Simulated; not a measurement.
# SbPd: elastic constants, part 2 of 2

Aim: for SbPd, tighten the relaxation for response calculations and get the elastic tensor.

DFT PBE, scalar-relativistic, plane waves, PAW.

## (3) Strained cells: the elastic tensor

The input, input.yaml:

```yaml
crystal:
  lattice:
    - [4.1524960638, 0.0, 0.0]
    - [-2.0762480319, 3.5961670804, 0.0]
    - [0.0, 0.0, 5.6715382071]
  atoms:
    - { symbol: Sb, position: [0.3333333333, 0.6666666667, 0.25] }
    - { symbol: Sb, position: [0.6666666667, 0.3333333333, 0.75] }
    - { symbol: Pd, position: [0.0, 0.0, 0.0] }
    - { symbol: Pd, position: [0.0, 0.0, 0.5] }
basis:
  ecutwfc: 420
kpoints:
  mp_grid: { grid: [12, 12, 8] }
hamiltonian:
  xc: pbe
scf:
  occupations: { method: fermi_dirac, width: 0.15 }
output:
  forces: true
  stress: true
  eigenvalues: true
elastic:
  mode: relaxed_ion
  amplitude: 0.005
  stencil: two_point
```

Started as:

```
$ dft run input.yaml --threads 2 --pin off --max-ram 5120MiB --backend cpu --events-out ev --progress --plain --runs-dir out
```

The program printed:

```text
Warning: RAYON_NUM_THREADS=2 ignored (pool sized by the plan → 2); use --threads N
band count auto-derived: 42 (N_el = 66.0; filled up to band 33; 40 by the electrons, moments and atoms)
[... 9 set-up lines as earlier in the session ...]
Crystal: 4 atoms, lattice volume = 84.693 Å³
Basis set: ecut = 420 eV, 1645 PW (Γ), exchange–correlation on 60×60×80 points (8 copies of the dense FFT grid, shifted against one another)
Bands: 42, of which v1, the nominal top of the filled ones, is band 33 counted from 1 (32 counted from 0)
[... 2 set-up lines as earlier in the session ...]
k-points: 95 of 1152
[... 8 set-up lines as earlier in the session ...]
SCF iter   1: F=—  HF=-26916.448717 eV  |F-HF|=—  |Δ(HF+E_count)|=         —  Δρ=1.64e-3  dr2=8.18e-4  ethr=1.77e-3  ⟨swp⟩=7.5  Hψ=16943  notcnv=0  defer=73
preconditioner: auto → LDOS  [metal: Δε(μ)=0.018 eV  Ē_g=9.238 eV  σ=0.150 eV  W_gap=0.03  n_scr=22 (ndim 8)  ℏωp=22.1 eV  f_vac=0.016  D(μ)=1.94/eV (n_scr^D=8)  β→1.0]
SCF iter   2: F=—  HF=-26916.450328 eV  |F-HF|=—  |Δ(HF+E_count)|=   1.61e-3  Δρ=7.56e-4  dr2=3.98e-4  ethr=1.24e-6  ⟨swp⟩=2.5  Hψ=7876  notcnv=0  defer=71
SCF iter   3: F=—  HF=-26916.450184 eV  |F-HF|=—  |Δ(HF+E_count)|=   1.44e-4  Δρ=2.21e-4  dr2=3.91e-5  ethr=6.03e-7  ⟨swp⟩=2.0  Hψ=6798  notcnv=0  defer=71
SCF iter   4: F=—  HF=-26916.450197 eV  |F-HF|=—  |Δ(HF+E_count)|=   1.37e-5  Δρ=3.61e-5  dr2=6.24e-7  ethr=5.93e-8  ⟨swp⟩=2.0  Hψ=5039  notcnv=0  defer=71
SCF iter   5: F=—  HF=-26916.450196 eV  |F-HF|=—  |Δ(HF+E_count)|=   7.76e-7  Δρ=1.50e-5  dr2=1.77e-7  ethr=9.46e-10  ⟨swp⟩=2.0  Hψ=6636  notcnv=0  defer=71
SCF iter   6: F=—  HF=-26916.450196 eV  |F-HF|=—  |Δ(HF+E_count)|=   4.46e-8  Δρ=1.75e-6  dr2=1.73e-9  ethr=2.68e-10  ⟨swp⟩=2.0  Hψ=6234  notcnv=0  defer=71
SCF iter   7: F=—  HF=-26916.450196 eV  |F-HF|=—  |Δ(HF+E_count)|=   1.53e-9  Δρ=4.30e-7  dr2=1.29e-10  ethr=2.62e-12  ⟨swp⟩=2.3  Hψ=5943  notcnv=0  defer=71
SCF iter   8: F=—  HF=-26916.450196 eV  |F-HF|=—  |Δ(HF+E_count)|=  7.28e-12  Δρ=6.41e-8  dr2=2.47e-12  ethr=1.95e-13 (applied; sched 1.00e-12)  ⟨swp⟩=2.3  Hψ=6169  notcnv=0  defer=81
SCF iter   9: F=-26916.450196 eV  HF=-26916.450196 eV  |F-HF|=0.00e0  |Δ(HF+E_count)|=  3.64e-12  Δρ=1.04e-8  dr2=5.15e-14  ethr=1.00e-12  ⟨swp⟩=8.5  Hψ=19479  notcnv=0
SCF 1 converged in 9 iterations: F = -26916.450196 eV  dr2 = 5.15e-14
Crystal: 4 atoms, lattice volume = 84.270 Å³
Basis set: ecut = 420 eV, 1641 PW (Γ), exchange–correlation on 60×60×80 points (8 copies of the dense FFT grid, shifted against one another)
Symmetry: 8 space group operations
k-points: 215 of 1152
[... 2 set-up lines as earlier in the session ...]
iter 1 solved again at ethr=3.52e-4 eV; its pass at ethr=3.10e-3 eV (dr2=2.32e-1 eV) is discarded
SCF iter   1: F=—  HF=-26916.508542 eV  |F-HF|=—  |Δ(HF+E_count)|=         —  Δρ=1.81e-2  dr2=2.32e-1  ethr=3.52e-4  ⟨swp⟩=1.6  Hψ=48797  notcnv=0
preconditioner: auto → LDOS  [metal: Δε(μ)=0.031 eV  Ē_g=9.204 eV  σ=0.150 eV  W_gap=0.05  n_scr=22 (ndim 8)  ℏωp=22.2 eV  f_vac=0.015  D(μ)=2.05/eV (n_scr^D=20)  β→1.0]
SCF iter   2: F=—  HF=-26916.487490 eV  |F-HF|=—  |Δ(HF+E_count)|=   2.11e-2  Δρ=1.39e-2  dr2=1.36e-1  ethr=3.52e-4  ⟨swp⟩=2.0  Hψ=18067  notcnv=0
SCF iter   3: F=—  HF=-26916.449230 eV  |F-HF|=—  |Δ(HF+E_count)|=   3.83e-2  Δρ=1.07e-3  dr2=5.83e-4  ethr=2.06e-4  ⟨swp⟩=3.0  Hψ=18325  notcnv=0  defer=8
SCF iter   4: F=—  HF=-26916.449145 eV  |F-HF|=—  |Δ(HF+E_count)|=   8.48e-5  Δρ=1.69e-4  dr2=1.18e-5  ethr=8.83e-7  ⟨swp⟩=3.0  Hψ=16794  notcnv=0  defer=8
SCF iter   5: F=—  HF=-26916.449165 eV  |F-HF|=—  |Δ(HF+E_count)|=   1.98e-5  Δρ=3.81e-5  dr2=8.16e-7  ethr=1.79e-8  ⟨swp⟩=2.1  Hψ=14480  notcnv=0  defer=8
SCF iter   6: F=—  HF=-26916.449166 eV  |F-HF|=—  |Δ(HF+E_count)|=   1.28e-6  Δρ=1.24e-5  dr2=1.49e-7  ethr=1.24e-9  ⟨swp⟩=2.0  Hψ=14167  notcnv=0  defer=8
SCF iter   7: F=—  HF=-26916.449166 eV  |F-HF|=—  |Δ(HF+E_count)|=   3.67e-8  Δρ=2.42e-6  dr2=4.83e-9  ethr=2.26e-10  ⟨swp⟩=2.0  Hψ=14065  notcnv=0  defer=8
SCF iter   8: F=—  HF=-26916.449166 eV  |F-HF|=—  |Δ(HF+E_count)|=   1.08e-9  Δρ=6.98e-7  dr2=3.28e-10  ethr=7.32e-12  ⟨swp⟩=2.0  Hψ=14370  notcnv=0  defer=8
SCF iter   9: F=—  HF=-26916.449166 eV  |F-HF|=—  |Δ(HF+E_count)|=  1.38e-10  Δρ=1.18e-7  dr2=6.16e-12  ethr=4.97e-13 (applied; sched 1.00e-12)  ⟨swp⟩=2.0  Hψ=14113  notcnv=0  defer=264
SCF iter  10: F=—  HF=-26916.449166 eV  |F-HF|=—  |Δ(HF+E_count)|=    0.00e0  Δρ=1.80e-8  dr2=1.86e-13  ethr=9.33e-15 (applied; sched 1.00e-12)  ⟨swp⟩=2.4  Hψ=13693  notcnv=0  defer=292
SCF iter  11: F=-26916.449166 eV  HF=-26916.449166 eV  |F-HF|=7.28e-12  |Δ(HF+E_count)|=  7.28e-12  Δρ=3.35e-9  dr2=6.87e-15  ethr=1.00e-12  ⟨swp⟩=4.0  Hψ=27525  notcnv=0
SCF 2 converged in 11 iterations: F = -26916.449166 eV  dr2 = 6.87e-15
relax step   1: F+E_penalty+E_count = -26916.44916633 eV  Δ(F+E_penalty+E_count) = +0.000e0 eV  max|allowed force component| = 2.964e-2 eV/Å  Δτ_max = 0.0000 Å  (11 SCF iters, accepted)
[... 1 set-up line as earlier in the session ...]
iter 1 solved again at ethr=6.80e-8 eV; its pass at ethr=3.10e-3 eV (dr2=4.49e-5 eV) is discarded
SCF iter   1: F=—  HF=-26916.449246 eV  |F-HF|=—  |Δ(HF+E_count)|=         —  Δρ=3.94e-4  dr2=4.59e-5  ethr=6.80e-8  ⟨swp⟩=2.9  Hψ=35935  notcnv=0  defer=156
preconditioner: auto → LDOS  [metal: Δε(μ)=0.006 eV  Ē_g=9.273 eV  σ=0.150 eV  W_gap=0.01  n_scr=22 (ndim 8)  ℏωp=22.2 eV  f_vac=0.014  D(μ)=1.92/eV (n_scr^D=8)  β→1.0]
SCF iter   2: F=—  HF=-26916.449267 eV  |F-HF|=—  |Δ(HF+E_count)|=   2.08e-5  Δρ=1.49e-4  dr2=1.67e-5  ethr=6.80e-8  ⟨swp⟩=2.0  Hψ=14070  notcnv=0  defer=156
SCF iter   3: F=—  HF=-26916.449256 eV  |F-HF|=—  |Δ(HF+E_count)|=   1.16e-5  Δρ=4.75e-5  dr2=2.15e-6  ethr=2.53e-8  ⟨swp⟩=2.0  Hψ=14117  notcnv=0  defer=156
SCF iter   4: F=—  HF=-26916.449255 eV  |F-HF|=—  |Δ(HF+E_count)|=   7.90e-7  Δρ=1.01e-5  dr2=6.67e-8  ethr=3.25e-9  ⟨swp⟩=2.0  Hψ=13846  notcnv=0  defer=156
SCF iter   5: F=—  HF=-26916.449255 eV  |F-HF|=—  |Δ(HF+E_count)|=   8.67e-9  Δρ=1.37e-6  dr2=1.36e-9  ethr=1.01e-10  ⟨swp⟩=2.0  Hψ=14343  notcnv=0  defer=156
SCF iter   6: F=—  HF=-26916.449255 eV  |F-HF|=—  |Δ(HF+E_count)|=  6.62e-10  Δρ=1.59e-7  dr2=1.45e-11  ethr=2.07e-12  ⟨swp⟩=2.0  Hψ=14118  notcnv=0  defer=156
SCF iter   7: F=—  HF=-26916.449255 eV  |F-HF|=—  |Δ(HF+E_count)|=  3.64e-12  Δρ=2.22e-8  dr2=2.48e-13  ethr=2.20e-14 (applied; sched 1.00e-12)  ⟨swp⟩=2.0  Hψ=14301  notcnv=0  defer=307
SCF iter   8: F=-26916.449255 eV  HF=-26916.449255 eV  |F-HF|=0.00e0  |Δ(HF+E_count)|=  1.09e-11  Δρ=4.40e-9  dr2=9.97e-15  ethr=1.00e-12  ⟨swp⟩=4.4  Hψ=27722  notcnv=0
SCF 3 converged in 8 iterations: F = -26916.449255 eV  dr2 = 9.97e-15
relax step   2: F+E_penalty+E_count = -26916.44925495 eV  Δ(F+E_penalty+E_count) = -8.862e-5 eV  max|allowed force component| = 1.860e-2 eV/Å  Δτ_max = 0.0079 Å  (8 SCF iters, accepted)
SCF iter   1: F=—  HF=-26916.449297 eV  |F-HF|=—  |Δ(HF+E_count)|=         —  Δρ=1.52e-4  dr2=6.83e-6  ethr=1.03e-7  ⟨swp⟩=7.3  Hψ=28287  notcnv=0  defer=274
preconditioner: auto → LDOS  [metal: Δε(μ)=0.004 eV  Ē_g=9.273 eV  σ=0.150 eV  W_gap=0.01  n_scr=22 (ndim 8)  ℏωp=22.2 eV  f_vac=0.014  D(μ)=1.92/eV (n_scr^D=8)  β→1.0]
SCF iter   2: F=—  HF=-26916.449312 eV  |F-HF|=—  |Δ(HF+E_count)|=   1.54e-5  Δρ=5.75e-5  dr2=2.46e-6  ethr=1.03e-8  ⟨swp⟩=2.0  Hψ=16130  notcnv=0  defer=275
SCF iter   3: F=—  HF=-26916.449311 eV  |F-HF|=—  |Δ(HF+E_count)|=   1.03e-6  Δρ=1.83e-5  dr2=3.17e-7  ethr=3.72e-9  ⟨swp⟩=2.0  Hψ=14139  notcnv=0  defer=275
SCF iter   4: F=—  HF=-26916.449311 eV  |F-HF|=—  |Δ(HF+E_count)|=   1.06e-7  Δρ=3.81e-6  dr2=9.42e-9  ethr=4.80e-10  ⟨swp⟩=2.0  Hψ=13942  notcnv=0  defer=275
SCF iter   5: F=—  HF=-26916.449311 eV  |F-HF|=—  |Δ(HF+E_count)|=   1.16e-9  Δρ=5.31e-7  dr2=1.99e-10  ethr=1.43e-11  ⟨swp⟩=2.0  Hψ=14278  notcnv=0  defer=275
SCF iter   6: F=—  HF=-26916.449311 eV  |F-HF|=—  |Δ(HF+E_count)|=  1.02e-10  Δρ=7.01e-8  dr2=2.91e-12  ethr=3.02e-13 (applied; sched 1.00e-12)  ⟨swp⟩=2.0  Hψ=14139  notcnv=0  defer=307
SCF iter   7: F=—  HF=-26916.449311 eV  |F-HF|=—  |Δ(HF+E_count)|=  1.46e-11  Δρ=2.18e-8  dr2=3.27e-13  ethr=4.41e-15 (applied; sched 1.00e-12)  ⟨swp⟩=2.0  Hψ=15019  notcnv=0  defer=307
SCF iter   8: F=-26916.449311 eV  HF=-26916.449311 eV  |F-HF|=1.46e-11  |Δ(HF+E_count)|=  7.28e-12  Δρ=4.83e-9  dr2=1.43e-14  ethr=1.00e-12  ⟨swp⟩=4.2  Hψ=27577  notcnv=0
SCF 4 converged in 8 iterations: F = -26916.449311 eV  dr2 = 1.43e-14
relax step   3: F+E_penalty+E_count = -26916.44931134 eV  Δ(F+E_penalty+E_count) = -5.640e-5 eV  max|allowed force component| = 1.059e-4 eV/Å  Δτ_max = 0.0031 Å  (8 SCF iters, accepted)
[... from here on, the SCF cycles and remarks between the steps are left out ...]
relax step   4: F+E_penalty+E_count = -26916.44931135 eV  Δ(F+E_penalty+E_count) = -1.841e-9 eV  max|allowed force component| = 3.587e-7 eV/Å  Δτ_max = 0.0000 Å  (5 SCF iters, accepted)
relax step   1: F+E_penalty+E_count = -26916.44918880 eV  Δ(F+E_penalty+E_count) = +0.000e0 eV  max|allowed force component| = 2.791e-2 eV/Å  Δτ_max = 0.0000 Å  (11 SCF iters, accepted)
relax step   2: F+E_penalty+E_count = -26916.44932207 eV  Δ(F+E_penalty+E_count) = -1.333e-4 eV  max|allowed force component| = 1.287e-3 eV/Å  Δτ_max = 0.0046 Å  (8 SCF iters, accepted)
relax step   3: F+E_penalty+E_count = -26916.44932235 eV  Δ(F+E_penalty+E_count) = -2.859e-7 eV  max|allowed force component| = 7.343e-6 eV/Å  Δτ_max = 0.0002 Å  (6 SCF iters, accepted)
relax step   1: F+E_penalty+E_count = -26916.44994436 eV  Δ(F+E_penalty+E_count) = +0.000e0 eV  max|allowed force component| = 3.152e-4 eV/Å  Δτ_max = 0.0000 Å  (10 SCF iters, accepted)
relax step   2: F+E_penalty+E_count = -26916.44994437 eV  Δ(F+E_penalty+E_count) = -1.035e-8 eV  max|allowed force component| = 1.947e-4 eV/Å  Δτ_max = 0.0001 Å  (6 SCF iters, accepted)
relax step   3: F+E_penalty+E_count = -26916.44994437 eV  Δ(F+E_penalty+E_count) = -6.363e-9 eV  max|allowed force component| = 9.263e-7 eV/Å  Δτ_max = 0.0000 Å  (5 SCF iters, accepted)
relax step   1: F+E_penalty+E_count = -26916.44994436 eV  Δ(F+E_penalty+E_count) = +0.000e0 eV  max|allowed force component| = 3.152e-4 eV/Å  Δτ_max = 0.0000 Å  (10 SCF iters, accepted)
relax step   2: F+E_penalty+E_count = -26916.44994437 eV  Δ(F+E_penalty+E_count) = -1.034e-8 eV  max|allowed force component| = 1.947e-4 eV/Å  Δτ_max = 0.0001 Å  (6 SCF iters, accepted)
SCF iter   1: F=—  HF=-26916.449929 eV  |F-HF|=—  |Δ(HF+E_count)|=         —  Δρ=1.65e-6  dr2=7.97e-10  ethr=1.19e-11  ⟨swp⟩=8.6  Hψ=69235  notcnv=0
SCF iter   2: F=—  HF=-26916.449944 eV  |F-HF|=—  |Δ(HF+E_count)|=   1.53e-5  Δρ=7.00e-7  dr2=3.10e-10  ethr=1.21e-12  ⟨swp⟩=2.0  Hψ=26925  notcnv=0
SCF iter   3: F=—  HF=-26916.449944 eV  |F-HF|=—  |Δ(HF+E_count)|=  8.73e-11  Δρ=2.11e-7  dr2=3.35e-11  ethr=4.70e-13 (applied; sched 1.00e-12)  ⟨swp⟩=2.0  Hψ=21001  notcnv=0
SCF iter   4: F=—  HF=-26916.449944 eV  |F-HF|=—  |Δ(HF+E_count)|=  7.28e-12  Δρ=3.65e-8  dr2=4.53e-13  ethr=5.08e-14 (applied; sched 1.00e-12)  ⟨swp⟩=2.0  Hψ=20987  notcnv=0
SCF iter   5: F=-26916.449944 eV  HF=-26916.449944 eV  |F-HF|=0.00e0  |Δ(HF+E_count)|=    0.00e0  Δρ=6.18e-9  dr2=2.10e-14  ethr=1.00e-12  ⟨swp⟩=4.2  Hψ=41146  notcnv=0
SCF 19 converged in 5 iterations: F = -26916.449944 eV  dr2 = 2.10e-14
relax step   3: F+E_penalty+E_count = -26916.44994437 eV  Δ(F+E_penalty+E_count) = -6.381e-9 eV  max|allowed force component| = 9.263e-7 eV/Å  Δτ_max = 0.0000 Å  (5 SCF iters, accepted)
iter 1 solved again at ethr=1.00e-12 eV; its pass at ethr=3.10e-3 eV (dr2=1.70e-11 eV) is discarded
SCF iter   1: F=—  HF=-26916.449929 eV  |F-HF|=—  |Δ(HF+E_count)|=         —  Δρ=3.08e-7  dr2=1.90e-11  ethr=1.00e-12  ⟨swp⟩=2.7  Hψ=58133  notcnv=0
SCF iter   2: F=—  HF=-26916.449944 eV  |F-HF|=—  |Δ(HF+E_count)|=   1.53e-5  Δρ=3.37e-7  dr2=2.71e-11  ethr=2.87e-14 (applied; sched 1.00e-12)  ⟨swp⟩=3.1  Hψ=31897  notcnv=0
SCF iter   3: F=—  HF=-26916.449944 eV  |F-HF|=—  |Δ(HF+E_count)|=  1.46e-11  Δρ=1.62e-7  dr2=4.65e-12  ethr=4.10e-14 (applied; sched 1.00e-12)  ⟨swp⟩=1.5  Hψ=14206  notcnv=0
SCF iter   4: F=—  HF=-26916.449944 eV  |F-HF|=—  |Δ(HF+E_count)|=  3.64e-12  Δρ=1.18e-7  dr2=2.87e-12  ethr=7.05e-15 (applied; sched 1.00e-12)  ⟨swp⟩=1.0  Hψ=13440  notcnv=0
SCF iter   5: F=—  HF=-26916.449944 eV  |F-HF|=—  |Δ(HF+E_count)|=  3.64e-12  Δρ=9.07e-8  dr2=1.65e-12  ethr=4.35e-15 (applied; sched 1.00e-12)  ⟨swp⟩=1.0  Hψ=13440  notcnv=0
SCF iter   6: F=—  HF=-26916.449944 eV  |F-HF|=—  |Δ(HF+E_count)|=  7.28e-12  Δρ=3.37e-8  dr2=2.36e-13  ethr=2.51e-15 (applied; sched 1.00e-12)  ⟨swp⟩=2.1  Hψ=17303  notcnv=0
SCF iter   7: F=-26916.449944 eV  HF=-26916.449944 eV  |F-HF|=1.09e-11  |Δ(HF+E_count)|=  7.28e-12  Δρ=1.61e-8  dr2=5.29e-14  ethr=1.00e-12  ⟨swp⟩=4.0  Hψ=38657  notcnv=0
SCF 20 converged in 7 iterations: F = -26916.449944 eV  dr2 = 5.29e-14
SCF converged after 9 iterations
Free energy (F): -26916.450196 eV
Harris-Foulkes:  -26916.450196 eV  (|F-HF|=0.00e0)
Internal energy: -26916.305191 eV  (E = F + TS)
E sigma→0 (E₀):  -26916.377693 eV
Entropy (-TS):   -0.145006 eV (-36.251 meV/atom)
Fermi energy:    14.345131 eV
--- Per-component energies (eV) ---
  E_band       = -704.360340
  E_kinetic    = 1443.855277
  E_local      = -7511.751175  (includes V_loc(G=0)·N_el)
  E_nonlocal   = 1160.458679
  E_hartree    = 3236.746487
  E_xc         = -615.199841
  E_vxc        = -617.200987  (∫ρ·V_xc dr)
  E_paw        = -16654.399618  (= ΣΔE_a)
  E_vpaw       = -1653.215488  (= ΣTr[D̂ρ^β])
  E_aug_tail   = 0.000392  (compensation charges beyond the density's cutoff)
  E_ewald      = -7976.015391
  E_smearing   = -0.145006  (= −TS)
  E_closure    = -0.000000  (closes the sum)
  Σ components = -26916.450196   (vs F -26916.450196, Δ=0.00e0)
--- Forces (eV/Å), atoms counted from 1 ---
  atom   1  Sb     0.00000000     0.00000000     0.00000000
  atom   2  Sb     0.00000000    -0.00000000     0.00000000
  atom   3  Pd    -0.00000000     0.00000000    -0.00000000
  atom   4  Pd    -0.00000000     0.00000000     0.00000000
  max |Σ_I F_I| component: 4.63e-18 eV/Å
--- Stress (GPa, compression-positive) ---
       -0.000474      -0.000000       0.000000
        0.000000      -0.000474       0.000000
        0.000000       0.000000      -0.002097
  P = ⅓ Tr σ = -0.0010 GPa (-0.010 kbar)
--- Band table (eV; the first three rows and the last of 95) ---
  k-point 0: bands = ["-70.3839", "-70.3716", "-36.1948", "-36.1399", "-36.1399", "-36.1246", "-36.1246", "-36.0346", "-14.8840", "-14.8840", "-14.8688", "-14.8664", "-14.8621", "-14.8621", "-14.8585", "-14.8585", "-14.8570", "-14.8570", "2.6165", "5.7309", "8.5611", "9.4233", "9.4233", "9.8873", "10.7186", "10.7186", "11.1871", "11.1871", "12.1445", "12.1445", "14.2437", "14.9225", "14.9225", "16.8975", "17.3364", "17.3364", "17.5055", "19.3895", "20.3146", "20.3146", "22.8838", "22.8838"]
  k-point 1: bands = ["-70.3834", "-70.3721", "-36.1888", "-36.1393", "-36.1393", "-36.1251", "-36.1251", "-36.0408", "-14.8832", "-14.8832", "-14.8687", "-14.8665", "-14.8630", "-14.8630", "-14.8584", "-14.8584", "-14.8570", "-14.8570", "2.6861", "5.4567", "8.8867", "9.4752", "9.4752", "9.9576", "10.7562", "10.7562", "11.1036", "11.1036", "12.0350", "12.0350", "14.0860", "15.0990", "15.0990", "16.4540", "17.2955", "17.2955", "17.6932", "19.7005", "20.3198", "20.3198", "22.5328", "22.5328"]
  k-point 2: bands = ["-70.3821", "-70.3734", "-36.1716", "-36.1377", "-36.1377", "-36.1268", "-36.1268", "-36.0583", "-14.8809", "-14.8809", "-14.8684", "-14.8667", "-14.8656", "-14.8656", "-14.8582", "-14.8582", "-14.8569", "-14.8569", "2.8930", "4.8763", "9.5840", "9.6279", "9.6279", "10.1504", "10.8660", "10.8660", "10.8693", "10.8693", "11.7898", "11.7898", "13.7488", "15.5299", "15.5299", "15.5394", "17.1632", "17.1632", "18.1839", "20.1956", "20.3594", "20.3594", "21.8641", "21.8641"]
  k-point 94: bands = ["-70.3777", "-70.3777", "-36.1337", "-36.1337", "-36.1334", "-36.1334", "-36.1149", "-36.1149", "-14.8779", "-14.8779", "-14.8720", "-14.8720", "-14.8568", "-14.8568", "-14.8567", "-14.8567", "-14.8558", "-14.8558", "4.8846", "4.8846", "9.2945", "9.2945", "10.0722", "10.0722", "10.4085", "10.4085", "11.3621", "11.3621", "11.3922", "11.3922", "12.2453", "12.2453", "12.6942", "12.6942", "17.9886", "17.9886", "20.6677", "20.6677", "21.2291", "21.2291", "23.1034", "23.1034"]
--- Elastic constants: 3 strain directions × 2 members + reference (group order 24) ---
  dense FFT box of the reference and of every strained cell: 30×30×40
  strains applied: 11, 33, 23; error gains: componentwise 1.00 (the most a stress slope's error grows in a printed constant), spectral 1.41 (1 for all six strains in a standard setting)
  C = ∂σ_k/∂η_j (tension-positive GPa; Voigt order 11 22 33 23 13 12):
       133.052     97.398     79.149      0.000      0.000      0.000
        97.398    133.052     79.149      0.000      0.000     -0.000
        79.153     79.153    154.267      0.000      0.000     -0.000
         0.000      0.000      0.000     38.233      0.000      0.000
         0.000      0.000      0.000      0.000     38.233      0.000
        -0.000      0.000      0.000      0.000      0.000     17.827
  reference stress σ⁰ (GPa):      0.000      0.000      0.002     -0.000     -0.000      0.000
  C* (energy form; C + prestress term) asymmetry max|C*_kj − C*_jk| = 5.415e-3 GPa — a small one proves nothing (zero by symmetry where the batch's group is 432, −43m or m−3m); a large one is finite-difference/SCF noise where every solve meets its electron count
  moduli (Voigt/Reuss/Hill, GPa): K = 103.53/103.52/103.53   G = 29.84/26.11/27.97   E = 76.99   ν = 0.376
  mechanically stable: yes (min eigenvalue of sym C = 17.83 GPa)
  the stresses are not corrected for the forces that the relaxations left standing (`elastic.f_tol`)
  strain η (Voigt 11):  stress-route row diagonal C_11 = 133.05 GPa, energy-path curvature d²(F+E_count+ΔE)/dδ²/Ω₀ = 133.06 GPa
         δ    σ_11 (GPa)             F (eV)   n_scf  n_hpsi   n_pw
    -5.000e-3      -0.6715      -26916.4493113       7  130407   1667   relax 4 steps, max|allowed force component| 3.59e-7 eV/Å
     5.000e-3       0.6591      -26916.4493224       7  131911   1680   relax 3 steps, max|allowed force component| 7.34e-6 eV/Å
  strain η (Voigt 33):  stress-route row diagonal C_33 = 154.27 GPa, energy-path curvature d²(F+E_count+ΔE)/dδ²/Ω₀ = 154.26 GPa
         δ    σ_33 (GPa)             F (eV)   n_scf  n_hpsi   n_pw
    -5.000e-3      -0.7856      -26916.4491661       9   71046   1667   relax 0 steps, max|allowed force component| 4.86e-17 eV/Å
     5.000e-3       0.7571      -26916.4491818       6   57293   1688   relax 0 steps, max|allowed force component| 2.66e-17 eV/Å
  strain η (Voigt 23):  stress-route row diagonal C_44 = 38.23 GPa, energy-path curvature d²(F+E_count+ΔE)/dδ²/Ω₀ = 38.24 GPa
         δ    σ_23 (GPa)             F (eV)   n_scf  n_hpsi   n_pw
    -5.000e-3      -0.1912      -26916.4499444       7  192378   1673   relax 3 steps, max|allowed force component| 9.26e-7 eV/Å
     5.000e-3       0.1912      -26916.4499444       7  192198   1673   relax 3 steps, max|allowed force component| 9.26e-7 eV/Å
```

It took 7.2 min on 2 threads of an Arm CPU, shared host; peak memory 1.1 GiB.

What follows for a polycrystal (Hill averages; density 8.948 g/cm³):

| quantity | value |
| --- | --- |
| bulk modulus B | 103.5 GPa |
| shear modulus G | 28.0 GPa |
| B/G | 3.70 |
| universal anisotropy index | 0.71 |
| sound speeds v_l, v_t | 3967, 1768 m/s |
| Debye temperature Θ | 215 K |

Young's modulus by Cartesian direction:

| direction | E (GPa) |
| --- | --- |
| (1, 0, 0) | 58 |
| (0, 1, 0) | 58 |
| (0, 0, 1) | 100 |
| (1, 1, 0) | 58 |
| (1, 0, 1) | 86 |
| (0, 1, 1) | 86 |
| (1, 1, 1) | 76 |

## (4) Summary of results

What follows sums up all 2 parts.

```
                    quantity            value
 C11, C12, C44 (relaxed-ion)  133, 97, 38 GPa
 C33, C13, C66 (relaxed-ion)  154, 79, 18 GPa
B, G, E (Hill) (relaxed-ion)  104, 28, 77 GPa
 Poisson ratio (relaxed-ion)             0.38
           Debye temperature            215 K
```

In words: It is stable against strain: the least eigenvalue of C is 18 GPa. By Pugh's rule of thumb B/G = 3.70 (over 1.75) points to a ductile solid; Young's modulus ranges from about 58 to 100 GPa with direction. The runs treat Sb without spin-orbit coupling. A measured lattice constant a of SbPd is 4.078 Å (a printed reference work, data compilation); the calculated 4.152 Å misses it by +1.8 %. That is the cell relaxed with PBE. Measured lattice constant c of SbPd: 5.593 Å (a printed reference work, data compilation). This calculation gives 5.672 Å (+1.4 %). The calculation is for a static lattice.
